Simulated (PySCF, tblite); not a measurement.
# C₂H₂O: changes of charge, electronic excitations, EPR parameters

Wanted: changes of charge, electronic excitations, EPR parameters for C₂H₂O (`C=C=O`).

Programs: tblite 0.8.0 and PySCF 2.14.0, with routines of our own; each step states its level. All values are computed. Atoms count from 0.

**What was measured.**

Microwave spectroscopy of gaseous ketene gives, as compiled rm(ρ) parameters, C=C = 1.3140 ± 0.0062 Å, C=O = 1.1600 ± 0.0058 Å, C–H = 1.0740 ± 0.0019 Å and an H–C–H angle of 121.58 ± 0.29° [1]. The corresponding substitution (rs) values are C–H = 1.0825 ± 0.0015 Å and H–C–H = 122.56 ± 0.01° [1]. The two sets differ by 0.0085 Å and 0.98°, more than their quoted uncertainties, because the two conventions treat zero-point vibration differently. The compiled gas-phase dipole moment is 1.42 D [2], also given as 1.422 D [3].

In an argon matrix at 4 K, infrared spectra of the products of 2-cyclopentenone pyrolysis at 1300 K show the ν₂ band, the antisymmetric C=C=O stretch, at 2142 cm⁻¹, close to the band of carbon monoxide, and a weaker ketene band at 1380 cm⁻¹ [7]; the position of the latter suits the CH₂ scissoring mode. For CH₂C¹⁸O, formed in a co-deposited C₂H₂ + ¹⁸O₂ + H ice at 10 K, reflection–absorption infrared spectroscopy places ν₂ at 2106 cm⁻¹ [6]. The difference of 36 cm⁻¹ combines the isotopic redshift with the change of surroundings, so it is not a pure isotope shift. These are anharmonic fundamentals; a harmonic calculation should place ν₂ higher by a few tens of cm⁻¹.

The compiled enthalpy of combustion of the gas to CO₂ and liquid water is −1025.4 kJ/mol [4], with the same figure given for 298.15 K [5]. Combined with the standard formation enthalpies of the products, it implies a formation enthalpy of roughly −47 kJ/mol for gaseous ketene. The compiled formation enthalpies are more negative: −14.6 kcal/mol at 298.15 K [8], equivalent to the −61.1 kJ/mol given at 298 K [9], and −57.99 kJ/mol at 0 K [9]. These are old values, too negative by roughly 13 kJ/mol against modern evaluations, and are unsuitable as benchmarks.

Sources

[1] a printed reference work, on structures of free polyatomic molecules
[2] a printed reference work, on gas-phase electric dipole moments of small molecules
[3] a printed reference work, on electric dipole moments of small molecules
[4] a printed reference work, on combustion and vaporisation enthalpies of simple compounds
[5] a printed reference work, on standard thermochemical data of inorganic and organic substances
[6] "Formation of complex molecules in translucent clouds: Acetaldehyde, vinyl alcohol, ketene, and ethanol via nonenergetic processing of C2H2 ice" (2020, arXiv:2002.06971)
[7] "Thermal Decomposition of 2-Cyclopentenone" (2024, doi:10.1021/acs.jpca.4c05532)
[8] a printed reference work, on thermochemical properties of small carbon compounds
[9] a printed reference work, on gas-phase heats of formation of small molecules

Compared below:

From “Study of the Synchrotron Photoionization Oxidation of Alpha-Angelica Lactone (AAL) Initiated by O(3P) at 298, 550, and 700 K”, 2021, pmc:8271512, for the gas of C2H2O: ionisation energy 9.56 ± 0.05 eV (adiabatic).

The results are compared with them further down.

## 1. The starting structure

5 atoms, charge 0, multiplicity 1; geometry from: start built from the parent or by distance geometry.

## 2. Optimising the geometry with GFN2-xTB

What the job is given:

```
{"job": {"kind": "relax", "xc": "GFN2-xTB", "basis": "xTB"}, "charge": 0, "multiplicity": 1}
C     -0.541000     0.009700    -0.063100
C      0.746800    -0.016300     0.055900
O      2.010300    -0.066500     0.210000
H     -1.060800     0.995800    -0.143500
H     -1.138000    -0.917100    -0.093700
```

The run is started by

```bash
OMP_NUM_THREADS=1 python redox_run.py task.json out
```

One launch serves the whole session: the jobs run in the order shown.

Output:

```text
step      E/eV     max force
  0    -253.01038    7.852
  1    -252.57861   19.557
  2    -253.46545    3.468
  3    -253.53964    1.389
  4    -253.55915    0.566
  5    -253.56026    0.113
  6    -253.56050    0.056
  7    -253.56059    0.056
  8    -253.56074    0.042
  9    -253.56077    0.015
 10    -253.56077    0.011
 11    -253.56078    0.011
 12    -253.56078    0.007
```

Step by step: (the energy doesn't fall at every step)

```csv
step,energy from step 0 (eV),largest force (eV/Å)
0,0.0000,7.8523
1,0.4318,19.5574
2,-0.4551,3.4677
3,-0.5293,1.3890
4,-0.5488,0.5662
5,-0.5499,0.1131
6,-0.5501,0.0555
7,-0.5502,0.0557
8,-0.5504,0.0418
9,-0.5504,0.0150
10,-0.5504,0.0110
11,-0.5504,0.0107
12,-0.5504,0.0067
```

Close pairs (by a distance rule), those that changed most:

```csv
bond,before (Å),after (Å),change (Å)
C1–O2,1.274,1.162,-0.112
C0–H3,1.118,1.072,-0.046
C0–H4,1.103,1.072,-0.031
C0–C1,1.294,1.289,-0.005
```

The end geometry stands in the next job.

## 3. Vibrational analysis with GFN2-xTB

What the job is given:

```
{"job": {"kind": "ir", "xc": "GFN2-xTB", "basis": "xTB"}, "charge": 0, "multiplicity": 1}
C     -0.519567     0.017795    -0.061478
C      0.761567    -0.024710     0.071897
O      1.916701    -0.061514     0.191297
H     -1.036252     0.953539    -0.142164
H     -1.105205    -0.879405    -0.093921
```

Output:

```text
mode    cm-1     km/mol
  1     384.2      0.88
  2     437.7     63.19
  3     676.3     65.04
  4     888.6     29.29
  5    1198.5     28.21
  6    1376.1      6.17
  7    2308.1    951.72
  8    3140.1      9.37
  9    3161.6      0.93
ZPE 81.174  H(298)-E 93.200  G(298)-E 20.785 kJ/mol  S 242.88 J/(mol K)
```

The strongest bands and the atoms that carry them (share of the mass-weighted mode):

```csv
cm⁻¹,km/mol,atoms
438,63.2,"C1 66 %, C0 19 %, O2 13 %"
676,65.0,"H4 40 %, H3 40 %, C0 12 %"
889,29.3,"C1 26 %, H4 25 %, H3 25 %, C0 22 %"
1198,28.2,"H3 30 %, H4 30 %, O2 24 %, C0 14 %"
1376,6.2,"C0 43 %, H3 19 %, H4 19 %, O2 18 %"
2308,951.7,"C1 70 %, O2 19 %"
3140,9.4,"H3 48 %, H4 47 %"
3162,0.9,"H4 46 %, H3 44 %"
```

## 4. Relaxing the molecule at PBE-D3(BJ)/def2-SVP

What the job is given:

```
{"job": {"xc": "PBE", "basis": "def2-SVP", "d3": "d3bj", "grid": 1, "kind": "geom"}, "charge": 0, "multiplicity": 1}
C     -0.519567     0.017795    -0.061478
C      0.761567    -0.024710     0.071897
O      1.916701    -0.061514     0.191297
H     -1.036252     0.953539    -0.142164
H     -1.105205    -0.879405    -0.093921
```

Output:

```text
step   0  E = -152.31283981  max force = 0.029045
step   1  E = -152.31569637  max force = 0.004447
step   2  E = -152.31571051  max force = 0.000450
optimisation converged
```

Wall time 3.8 s (1 thread of Arm Neoverse N1, shared host).

Along the way:

```csv
step,energy from step 0 (eV),largest force component (eV/Å)
0,0.0000,1.4936
1,-0.0777,0.2287
2,-0.0781,0.0231
```

Distances of close pairs at the start and the end, largest changes first:

```csv
bond,before (Å),after (Å),change (Å)
C0–C1,1.289,1.324,+0.035
C0–H4,1.072,1.098,+0.026
C0–H3,1.072,1.098,+0.026
C1–O2,1.162,1.175,+0.013
```

The final coordinates are the input of the step that follows.

```csv
at the end point,value
point group (found at 0.08 Å tolerance),C2v
"rotational constants (GHz, main isotopes)","275.7, 10.080, 9.724"
dipole moment (D),1.30
```

## 5. Harmonic vibrations (C2H2O): PBE-D3(BJ)/def2-SVP

What the job is given:

```
{"job": {"xc": "PBE", "basis": "def2-SVP", "d3": "d3bj", "grid": 2, "kind": "hessian"}, "charge": 0, "multiplicity": 1}
C     -0.541501     0.019892    -0.064178
C      0.774339    -0.025745     0.072004
O      1.942756    -0.066432     0.192737
H     -1.047441     0.991302    -0.144473
H     -1.118410    -0.914097    -0.094496
```

Output:

```text
coarse grid: 4504 points
cycle   1  E = -152.1764070570  dE =  3.661e-01  |g| = 7.023e-01  |ddm| = 2.537e+00
cycle   2  E = -151.5655717837  dE =  6.108e-01  |g| = 1.874e+00  |ddm| = 1.800e+00
cycle   3  E = -152.2303615351  dE = -6.648e-01  |g| = 4.145e-01  |ddm| = 1.475e+00
cycle   4  E = -152.2731519158  dE = -4.279e-02  |g| = 1.227e-01  |ddm| = 4.468e-01
cycle   5  E = -152.2769229062  dE = -3.771e-03  |g| = 3.476e-02  |ddm| = 1.509e-01
cycle   6  E = -152.2772633759  dE = -3.405e-04  |g| = 7.221e-03  |ddm| = 4.338e-02
cycle   7  E = -152.2772791262  dE = -1.575e-05  |g| = 3.699e-04  |ddm| = 8.424e-03
cycle   8  E = -152.2772791691  dE = -4.289e-08  |g| = 1.062e-04  |ddm| = 6.229e-04
final grid: 44368 points
cycle   9  E = -152.3156701395  dE =  3.736e-05  |g| = 1.729e-02  |ddm| = 2.319e-02
cycle  10  E = -152.3150801747  dE =  5.900e-04  |g| = 5.599e-02  |ddm| = 4.847e-02
cycle  11  E = -152.3157274752  dE = -6.473e-04  |g| = 2.875e-03  |ddm| = 4.043e-02
cycle  12  E = -152.3157299738  dE = -2.499e-06  |g| = 7.388e-04  |ddm| = 3.598e-03
cycle  13  E = -152.3157300777  dE = -1.039e-07  |g| = 2.563e-04  |ddm| = 6.320e-04
cycle  14  E = -152.3157300979  dE = -2.017e-08  |g| = 1.896e-05  |ddm| = 2.842e-04
cycle  15  E = -152.3157300980  dE = -1.064e-10  |g| = 2.683e-06  |ddm| = 1.969e-05
cycle  16  E = -152.3157300980  dE = -2.103e-12  |g| = 3.801e-07  |ddm| = 2.293e-06
converged SCF energy = -152.3157300980

mode    cm-1
  1     413.1
  2     510.0
  3     552.5
  4     918.2
  5    1131.8
  6    1338.3
  7    2212.0
  8    3120.0
  9    3223.3
ZPE 80.265  H(298)-E 92.239  G(298)-E 19.766 kJ/mol  S 243.07 J/(mol K)
```

It took 13 s on 1 thread of Arm Neoverse N1, shared host; peak memory 0.65 GiB.

Zero-point energy 80.27 kJ/mol (xTB gave 81.17).

## 6. Single point (C₂H₂O): wB97X-D3(BJ)/ma-def2-TZVP

Geometry: PBE-D3(BJ)/def2-SVP.

What the job is given:

```
{"job": {"kind": "sp", "xc": "wB97X", "basis": "ma-def2-TZVP", "d3": "d3bj", "grid": 2}, "charge": 0, "multiplicity": 1}
C     -0.541501     0.019892    -0.064178
C      0.774339    -0.025745     0.072004
O      1.942756    -0.066432     0.192737
H     -1.047441     0.991302    -0.144473
H     -1.118410    -0.914097    -0.094496
```

Output:

```text
coarse grid: 4504 points
cycle   1  E = -152.6175128975  dE =  4.288e-01  |g| = 6.648e-01  |ddm| = 1.749e+00
cycle   2  E = -152.5376735464  dE =  7.984e-02  |g| = 1.002e+00  |ddm| = 7.978e-01
cycle   3  E = -152.7068550678  dE = -1.692e-01  |g| = 7.416e-02  |ddm| = 4.638e-01
cycle   4  E = -152.7079028958  dE = -1.048e-03  |g| = 3.251e-02  |ddm| = 6.039e-02
cycle   5  E = -152.7081843522  dE = -2.815e-04  |g| = 6.583e-03  |ddm| = 2.826e-02
cycle   6  E = -152.7082046318  dE = -2.028e-05  |g| = 1.660e-03  |ddm| = 8.500e-03
cycle   7  E = -152.7082074148  dE = -2.783e-06  |g| = 5.973e-04  |ddm| = 3.948e-03
final grid: 44368 points
cycle   8  E = -152.7054261519  dE = -1.485e-05  |g| = 4.727e-03  |ddm| = 4.176e-02
cycle   9  E = -152.7054222537  dE =  3.898e-06  |g| = 6.729e-03  |ddm| = 4.643e-03
cycle  10  E = -152.7054298124  dE = -7.559e-06  |g| = 1.586e-04  |ddm| = 3.011e-03
cycle  11  E = -152.7054298205  dE = -8.129e-09  |g| = 3.675e-05  |ddm| = 2.092e-04
converged SCF energy = -152.7054298205
```

Wall time 3.5 s (1 thread of Arm Neoverse N1, shared host).

The fields below are evaluated on a grid from the run's orbitals.

Frontier orbitals at wB97X/ma-def2-TZVP, with the share of their density that lies nearest to each atom:

```csv
orbital,energy (eV),lies on
HOMO,-9.56,C0 45 %; O2 24 %; C1 17 %
LUMO,1.06,"O2 30 %; H3, H4 about 27 % each; C1 12 %"
```

ELF in a plane through or near 5 of the atoms.

Ten even steps from ' ' (0.00) to '@' (1.00):
```
                                                        
                                                        
                                                        
                                ..::..                  
                              ::##%%##::                
              ........      ..**@@@@@@%%==              
          ..::------::..    ::##@@@@@@@@**..            
        ..--**********==----==##@@@@@@@@**..            
        ::++%%%%######==++**++**@@@@@@##--              
      ..==##%%++..%%==##--%%====--****::                
      ..==##%%++==%%==**--%%==++::**++::                
        ::++%%%%######==++**++**@@@@@@##--              
        ..--**********==----==##@@@@@@@@**..            
          ..::------::..    --%%@@@@@@@@**..            
              ........      ::##@@@@@@%%==              
                              ::######::                
                                ......                  
                                                        
                                                        
                                                        
```
The map spans 9.1 Å across and 7.1 Å up, centred on the molecule. Atoms in the plane (x, y in Å): C0 (0.5, 0.0), C1 (-0.8, 0.0), O2 (-2.0, 0.0), H3 (1.1, 1.0), H4 (1.1, -1.0).

log10 of the density (e/Å³) in the same plane.

Values, 10 rows by 14 columns:
```
-4.0 -4.0 -4.0 -4.0 -4.0 -4.0 -4.0 -4.0 -4.0 -4.0 -4.0 -4.0 -4.0 -4.0
-4.0 -4.0 -4.0 -4.0 -4.0 -4.0 -3.8 -3.4 -3.2 -3.3 -3.8 -4.0 -4.0 -4.0
-4.0 -4.0 -3.5 -2.9 -2.7 -2.6 -2.6 -2.2 -1.8 -1.9 -2.7 -3.7 -4.0 -4.0
-4.0 -3.3 -2.4 -1.6 -1.3 -1.3 -1.4 -1.0 -0.3 -0.6 -1.9 -3.2 -4.0 -4.0
-4.0 -2.6 -1.5 -0.2  0.2  0.0 -0.1 -0.1  0.2 -0.3 -1.6 -3.0 -4.0 -4.0
-3.9 -2.5 -1.3  0.3  1.6  0.4  0.4  0.3  0.4 -0.4 -1.7 -3.0 -4.0 -4.0
-4.0 -2.8 -1.8 -0.7 -0.4 -0.5 -0.6 -0.4  0.2 -0.2 -1.6 -3.0 -4.0 -4.0
-4.0 -3.6 -2.8 -2.1 -1.9 -1.8 -1.8 -1.5 -0.9 -1.2 -2.1 -3.4 -4.0 -4.0
-4.0 -4.0 -4.0 -3.4 -3.2 -3.2 -3.1 -2.7 -2.3 -2.5 -3.1 -4.0 -4.0 -4.0
-4.0 -4.0 -4.0 -4.0 -4.0 -4.0 -4.0 -4.0 -3.7 -3.8 -4.0 -4.0 -4.0 -4.0
```
The map spans 9.1 Å across and 7.1 Å up, centred on the molecule. Atoms in the plane (x, y in Å): C0 (0.5, 0.0), C1 (-0.8, 0.0), O2 (-2.0, 0.0), H3 (1.1, 1.0), H4 (1.1, -1.0).

On the surface of density 0.002 e/bohr³ the electrostatic potential runs, from the 1st to the 99th percentile, from -0.85 V near O2 to 1.42 V near H4.

## 7. Single point (C₂H₂O+ (doublet)): wB97X-D3(BJ)/ma-def2-TZVP

Geometry: PBE-D3(BJ)/def2-SVP, that of another charge or spin state.

What the job is given:

```
{"job": {"kind": "sp", "xc": "wB97X", "basis": "ma-def2-TZVP", "d3": "d3bj", "grid": 2}, "charge": 1, "multiplicity": 2}
C     -0.541501     0.019892    -0.064178
C      0.774339    -0.025745     0.072004
O      1.942756    -0.066432     0.192737
H     -1.047441     0.991302    -0.144473
H     -1.118410    -0.914097    -0.094496
```

Output:

```text
final grid: 44368 points
cycle   1  E = -152.3361272350  dE = -3.514e-02  |g| = 1.375e-01  |ddm| = 2.607e-01
cycle   2  E = -152.3420905015  dE = -5.963e-03  |g| = 6.766e-02  |ddm| = 1.250e-01
cycle   3  E = -152.3440956070  dE = -2.005e-03  |g| = 2.325e-02  |ddm| = 4.722e-02
cycle   4  E = -152.3443020639  dE = -2.065e-04  |g| = 8.375e-03  |ddm| = 1.285e-02
cycle   5  E = -152.3443672414  dE = -6.518e-05  |g| = 3.876e-03  |ddm| = 8.868e-03
cycle   6  E = -152.3443893649  dE = -2.212e-05  |g| = 1.265e-03  |ddm| = 5.430e-03
cycle   7  E = -152.3443941434  dE = -4.779e-06  |g| = 4.826e-04  |ddm| = 3.103e-03
cycle   8  E = -152.3443951260  dE = -9.826e-07  |g| = 1.917e-04  |ddm| = 1.351e-03
cycle   9  E = -152.3443952813  dE = -1.553e-07  |g| = 5.476e-05  |ddm| = 6.659e-04
cycle  10  E = -152.3443952895  dE = -8.182e-09  |g| = 1.308e-05  |ddm| = 1.626e-04
converged SCF energy = -152.3443952895
```

Wall time 4.6 s (1 thread of Arm Neoverse N1, shared host).

## 8. Relaxing the molecule with GFN2-xTB

This step treats C2H2O+ (doublet), labelled `[CH2]C#[O+]` (the label fixes atoms and charge, not where charge and spin sit).

What the job is given:

```
{"job": {"kind": "relax", "xc": "GFN2-xTB", "basis": "xTB"}, "charge": 1, "multiplicity": 2}
C     -0.525300     0.013800    -0.069500
C      0.763600    -0.017100     0.049000
O      1.960200    -0.074000     0.195900
H     -1.049900     1.005900    -0.165100
H     -1.121600    -0.917900    -0.083200
```

Output:

```text
step      E/eV     max force
  0    -238.18229    9.156
  1    -236.54815   32.981
  2    -238.49064    4.130
  3    -238.56191    1.970
  4    -238.58249    0.542
  5    -238.58399    0.132
  6    -238.58481    0.125
  7    -238.58534    0.150
  8    -238.58569    0.096
  9    -238.58596    0.043
 10    -238.58603    0.018
 11    -238.58604    0.013
 12    -238.58605    0.010
 13    -238.58606    0.007
```

Step by step: (the energy doesn't fall at every step)

```csv
step,energy from step 0 (eV),largest force (eV/Å)
0,0.0000,9.1563
1,1.6341,32.9806
2,-0.3084,4.1300
3,-0.3796,1.9702
4,-0.4002,0.5421
5,-0.4017,0.1315
6,-0.4025,0.1246
7,-0.4031,0.1498
8,-0.4034,0.0963
9,-0.4037,0.0435
10,-0.4037,0.0177
11,-0.4038,0.0134
12,-0.4038,0.0102
13,-0.4038,0.0070
```

Distances of close pairs at the start and the end, largest changes first:

```csv
bond,before (Å),after (Å),change (Å)
C1–O2,1.207,1.123,-0.084
C0–C1,1.295,1.343,+0.048
C0–H3,1.126,1.092,-0.035
C0–H4,1.106,1.092,-0.015
```

The end geometry stands in the next job.

## 9. Vibrational analysis with GFN2-xTB

What the job is given:

```
{"job": {"kind": "ir", "xc": "GFN2-xTB", "basis": "xTB"}, "charge": 1, "multiplicity": 2}
C     -0.525119     0.021913    -0.069675
C      0.810083    -0.026335     0.067725
O      1.926114    -0.068196     0.183302
H     -1.055720     0.970875    -0.166455
H     -1.128371    -0.887632    -0.087674
```

Output:

```text
mode    cm-1     km/mol
  1     408.6      1.81
  2     454.9      0.23
  3     776.2     99.53
  4     849.3     31.54
  5    1114.4     66.62
  6    1249.3     98.85
  7    2279.4    465.83
  8    2949.6    201.28
  9    2953.9    210.03
ZPE 77.971  H(298)-E 89.854  G(298)-E 15.892 kJ/mol  S 248.07 J/(mol K)
```

Which atoms move in the most intense modes:

```csv
cm⁻¹,km/mol,atoms
409,1.8,"C1 45 %, H4 19 %, H3 19 %, O2 17 %"
776,99.5,"H3 35 %, H4 35 %, C0 26 %"
849,31.5,"C1 26 %, H3 25 %, H4 25 %, C0 21 %"
1114,66.6,"H4 34 %, H3 34 %, O2 17 %, C0 12 %"
1249,98.8,"C0 52 %, H4 16 %, H3 16 %, O2 14 %"
2279,465.8,"C1 66 %, O2 31 %"
2950,201.3,"H4 52 %, H3 44 %"
2954,210.0,"H3 49 %, H4 41 %, C0 10 %"
```

## 10. Geometry optimisation at PBE-D3(BJ)/def2-SVP

This step treats C₂H₂O+ (doublet), labelled `[CH2]C#[O+]` (the label fixes atoms and charge, not where charge and spin sit).

What the job is given:

```
{"job": {"xc": "PBE", "basis": "def2-SVP", "d3": "d3bj", "grid": 1, "kind": "geom"}, "charge": 1, "multiplicity": 2}
C     -0.525119     0.021913    -0.069675
C      0.810083    -0.026335     0.067725
O      1.926114    -0.068196     0.183302
H     -1.055720     0.970875    -0.166455
H     -1.128371    -0.887632    -0.087674
```

Output:

```text
step   0  E = -151.96277087  max force = 0.049087
step   1  E = -151.96581843  max force = 0.003729
step   2  E = -151.96584185  max force = 0.000439
step   3  E = -151.96584225  max force = 0.000044
optimisation converged
```

Wall time 5.6 s (1 thread of Arm Neoverse N1, shared host).

Step by step:

```csv
step,energy from step 0 (eV),largest force component (eV/Å)
0,0.0000,2.5242
1,-0.0829,0.1918
2,-0.0836,0.0226
3,-0.0836,0.0023
```

Close pairs (by a distance rule), those that changed most:

```csv
bond,before (Å),after (Å),change (Å)
C0–C1,1.343,1.385,+0.042
C1–O2,1.123,1.141,+0.019
C0–H3,1.092,1.110,+0.018
C0–H4,1.092,1.110,+0.018
```

The end geometry stands in the next job.

```csv
at the end point,value
point group (found at 0.08 Å tolerance),C2v
"rotational constants (GHz, main isotopes)","266.3, 9.873, 9.520"
⟨S²⟩,0.754
```

## 11. Harmonic vibrations (C₂H₂O+ (doublet), [CH2]C#[O+]): PBE-D3(BJ)/def2-SVP

What the job is given:

```
{"job": {"xc": "PBE", "basis": "def2-SVP", "d3": "d3bj", "grid": 2, "kind": "hessian"}, "charge": 1, "multiplicity": 2}
C     -0.558104     0.025059    -0.072281
C      0.818569    -0.029577     0.069053
O      1.953003    -0.074859     0.185585
H     -1.050759     1.014811    -0.167427
H     -1.135411    -0.922468    -0.086358
```

Output:

```text
coarse grid: 4504 points
cycle   1  E = -151.8295671960  dE =  6.978e-01  |g| = 4.700e-01  |ddm| = 1.774e+00
cycle   2  E = -150.6301922714  dE =  1.199e+00  |g| = 1.715e+00  |ddm| = 1.326e+00
cycle   3  E = -151.9191144906  dE = -1.289e+00  |g| = 1.144e-01  |ddm| = 1.090e+00
cycle   4  E = -151.9238507505  dE = -4.736e-03  |g| = 7.664e-02  |ddm| = 1.908e-01
cycle   5  E = -151.9271708637  dE = -3.320e-03  |g| = 1.009e-02  |ddm| = 7.246e-02
cycle   6  E = -151.9272189730  dE = -4.811e-05  |g| = 3.726e-03  |ddm| = 1.081e-02
cycle   7  E = -151.9272286608  dE = -9.688e-06  |g| = 9.257e-04  |ddm| = 4.190e-03
final grid: 44368 points
cycle   8  E = -151.9657702140  dE =  6.168e-05  |g| = 1.499e-02  |ddm| = 1.592e-02
cycle   9  E = -151.9646867361  dE =  1.083e-03  |g| = 5.419e-02  |ddm| = 3.920e-02
cycle  10  E = -151.9658574065  dE = -1.171e-03  |g| = 1.033e-03  |ddm| = 3.155e-02
cycle  11  E = -151.9658578815  dE = -4.750e-07  |g| = 3.028e-04  |ddm| = 8.649e-04
cycle  12  E = -151.9658579323  dE = -5.082e-08  |g| = 1.582e-04  |ddm| = 4.327e-04
cycle  13  E = -151.9658579481  dE = -1.577e-08  |g| = 6.960e-05  |ddm| = 1.875e-04
cycle  14  E = -151.9658579515  dE = -3.374e-09  |g| = 7.719e-06  |ddm| = 9.800e-05
cycle  15  E = -151.9658579515  dE = -4.331e-11  |g| = 1.799e-06  |ddm| = 1.041e-05
converged SCF energy = -151.9658579515

mode    cm-1
  1     386.5
  2     443.3
  3     713.8
  4     938.5
  5    1051.0
  6    1289.8
  7    2231.6
  8    3027.1
  9    3151.9
ZPE 79.154  H(298)-E 91.139  G(298)-E 16.792 kJ/mol  S 249.36 J/(mol K)
```

Run time: 24 s. Hardware: 1 thread of Arm Neoverse N1, shared host; peak memory 0.78 GiB.

Zero-point energy 79.15 kJ/mol (xTB gave 77.97).

## 12. Single point (C2H2O): wB97X-D3(BJ)/ma-def2-TZVP

Geometry: PBE-D3(BJ)/def2-SVP, that of another charge or spin state.

What the job is given:

```
{"job": {"kind": "sp", "xc": "wB97X", "basis": "ma-def2-TZVP", "d3": "d3bj", "grid": 2}, "charge": 0, "multiplicity": 1}
C     -0.558104     0.025059    -0.072281
C      0.818569    -0.029577     0.069053
O      1.953003    -0.074859     0.185585
H     -1.050759     1.014811    -0.167427
H     -1.135411    -0.922468    -0.086358
```

Output:

```text
coarse grid: 4504 points
cycle   1  E = -152.6160599948  dE =  3.999e-01  |g| = 6.516e-01  |ddm| = 1.735e+00
cycle   2  E = -152.5537387243  dE =  6.232e-02  |g| = 9.421e-01  |ddm| = 7.440e-01
cycle   3  E = -152.7009028373  dE = -1.472e-01  |g| = 7.109e-02  |ddm| = 4.183e-01
cycle   4  E = -152.7018646206  dE = -9.618e-04  |g| = 3.194e-02  |ddm| = 5.711e-02
cycle   5  E = -152.7021380923  dE = -2.735e-04  |g| = 5.769e-03  |ddm| = 2.664e-02
cycle   6  E = -152.7021536356  dE = -1.554e-05  |g| = 1.403e-03  |ddm| = 7.364e-03
cycle   7  E = -152.7021557287  dE = -2.093e-06  |g| = 4.258e-04  |ddm| = 3.345e-03
final grid: 44368 points
cycle   8  E = -152.6996932555  dE = -1.551e-05  |g| = 4.867e-03  |ddm| = 3.543e-02
cycle   9  E = -152.6996895642  dE =  3.691e-06  |g| = 6.780e-03  |ddm| = 4.715e-03
cycle  10  E = -152.6996971379  dE = -7.574e-06  |g| = 1.444e-04  |ddm| = 2.959e-03
cycle  11  E = -152.6996971465  dE = -8.561e-09  |g| = 4.395e-05  |ddm| = 2.093e-04
converged SCF energy = -152.6996971465
```

Run time: 2.1 s. Hardware: 1 thread of Arm Neoverse N1, shared host.

(Part 1 of 2 ends here.)
